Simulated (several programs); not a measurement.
# Many methods on one cell: CuI (F-43m)

Measured values to be reproduced:
- band gap: 3.115 eV (direct minimum gap, Gamma8 to Gamma6; 4.2 K; a printed reference work on properties of copper and silver halide semiconductors)
- volume: 27.71 Å³ an atom (from the lattice constants; cubic lattice parameter; 300 K; a printed reference work on properties of copper and silver halide semiconductors)

CuI (started from an entry of an open crystallographic database), relaxed with r2SCAN in the unnamed code, was computed with several methods. The symmetry is F-43m (No. 216, cubic); conventional cell a = 6.024 Å, 27.33 Å³ an atom. Cu has 4 I at 2.61 Å; I has 4 Cu at 2.61 Å. The values are computed, spin-unpolarised.

```
Cu I
1.0
     0.00000    3.01204    3.01204
     3.01204    0.00000    3.01204
     3.01204    3.01204    0.00000
Cu I
1 1
Cartesian
  1.5060 1.5060 1.5060
  0.0000 0.0000 0.0000
```

Gaps and times are for a single point on this cell; volume and bulk modulus come from each method's own relaxation or energy curve at fixed shape. Times are rough, from shared hosts (Arm Neoverse V1; Arm Neoverse V2), and each method has its own mesh and cell size. A dagger marks a closed or tiny gap in a crystal that DFT finds insulating: a failure of the method or a wrong SCF state. PM6 (MOPAC), PM7 (MOPAC), GFN1-xTB (tblite), GFN2-xTB (tblite) treat a cluster of cells at its zone centre, which samples few k points: where these miss a band edge, the gap comes out too large for that reason alone. Gaps from k meshes are read at a limited set of points (mesh, symmetry points, PBE's band edges), so each method's own least gap may be somewhat smaller. xTB and the PM methods were fitted mostly to molecules, and can miss a solid's gap by electronvolts. Minimal bases can be far off for gaps. Times of the plane-wave ladder aren't listed, since it ran on unlike processors and cards. GLLB-SC's gap includes the derivative discontinuity. d marks a direct gap, i an indirect one (no mark: not told apart), a dash a value that wasn't computed or didn't pass its checks.

```tsv
method	kind	gap (eV)	own volume (Å³/atom)	bulk modulus (GPa)	atoms computed	processor time
PBEsol	semilocal	–	26.19	–	2	–
light PBE (260 eV and a coarse mesh)	light plane-wave	1.40 d	–	–	2	1.3 s
PBE/single zeta (GPAW)	small basis	0.00†	–	–	2	–
GFN1-xTB (tblite)	tight binding	2.81	29.76	53	cluster	–
LDA	semilocal	0.99 d	25.19	–	2	–
PBE	semilocal	1.17 d	28.08	39	2	–
GFN2-xTB (tblite)	tight binding	5.18	27.73	44	cluster	–
PBE/SZV (CP2K)	small basis	0.87 d	–	–	2	–
GLLB-SC (GPAW)	model potential	2.61	–	–	2	–
PM7 (MOPAC)	semi-empirical	13.31	–	–	cluster	–
r2SCAN	semilocal	1.67 d	27.33	44	2	–
PBE+SOC	semilocal	1.01 d	–	–	2	–
PBE/DZVP (CP2K)	small basis	1.22 d	29.16	37	2	–
PM6 (MOPAC)	semi-empirical	0.75	–	–	cluster	–
LC-ωPBE	hybrid	7.34 d	–	–	2	–
HSE06	hybrid	2.67 d	28.45	–	2	–
PBE0	hybrid	3.33 d	–	–	2	–
DDH-PBE0	hybrid	2.51 d	–	–	2	–
r2SCAN0	hybrid	3.67 d	–	–	2	–
HSE06+SOC	hybrid	2.46 d	–	–	2	–
```

Against HSE06 (2.67 eV) and with closed or daggered gaps left aside, the nearest gap at the points sampled is that of GLLB-SC (GPAW) (-0.06 eV) and the farthest that of PM7 (MOPAC) (+10.64 eV). HSE06 is only a yardstick of convenience, and nearness to it can be luck.

Volumes against r2SCAN's: PBEsol -4.2 %, GFN1-xTB (tblite) +8.9 %, LDA -7.8 %, PBE +2.8 %, GFN2-xTB (tblite) +1.5 %, PBE/DZVP (CP2K) +6.7 %, HSE06 +4.1 %.

Comparison with experiment:
- Band gap, measured 3.115 eV: light PBE (260 eV and a coarse mesh) -1.71 eV, PBE/single zeta (GPAW) -3.11 eV, GFN1-xTB (tblite) -0.31 eV, LDA -2.13 eV, PBE -1.94 eV, GFN2-xTB (tblite) +2.07 eV, PBE/SZV (CP2K) -2.24 eV, GLLB-SC (GPAW) -0.51 eV, PM7 (MOPAC) +10.19 eV, r2SCAN -1.45 eV, PBE+SOC -2.10 eV, PBE/DZVP (CP2K) -1.90 eV, PM6 (MOPAC) -2.37 eV, LC-ωPBE +4.22 eV, HSE06 -0.45 eV, PBE0 +0.22 eV, DDH-PBE0 -0.61 eV, r2SCAN0 +0.55 eV, HSE06+SOC -0.66 eV.
- Volume, measured 27.71 Å³ an atom: PBEsol -5.5 %, GFN1-xTB (tblite) +7.4 %, LDA -9.1 %, PBE +1.3 %, GFN2-xTB (tblite) +0.1 %, r2SCAN -1.4 %, PBE/DZVP (CP2K) +5.3 %, HSE06 +2.7 %.
The calculations are for a static lattice; samples hold vibrations, temperature and, in optical gaps, excitons. A measured value is shown where most reports agree with it, and only for the quantities listed.

Only the rows marked +SOC include spin-orbit coupling.
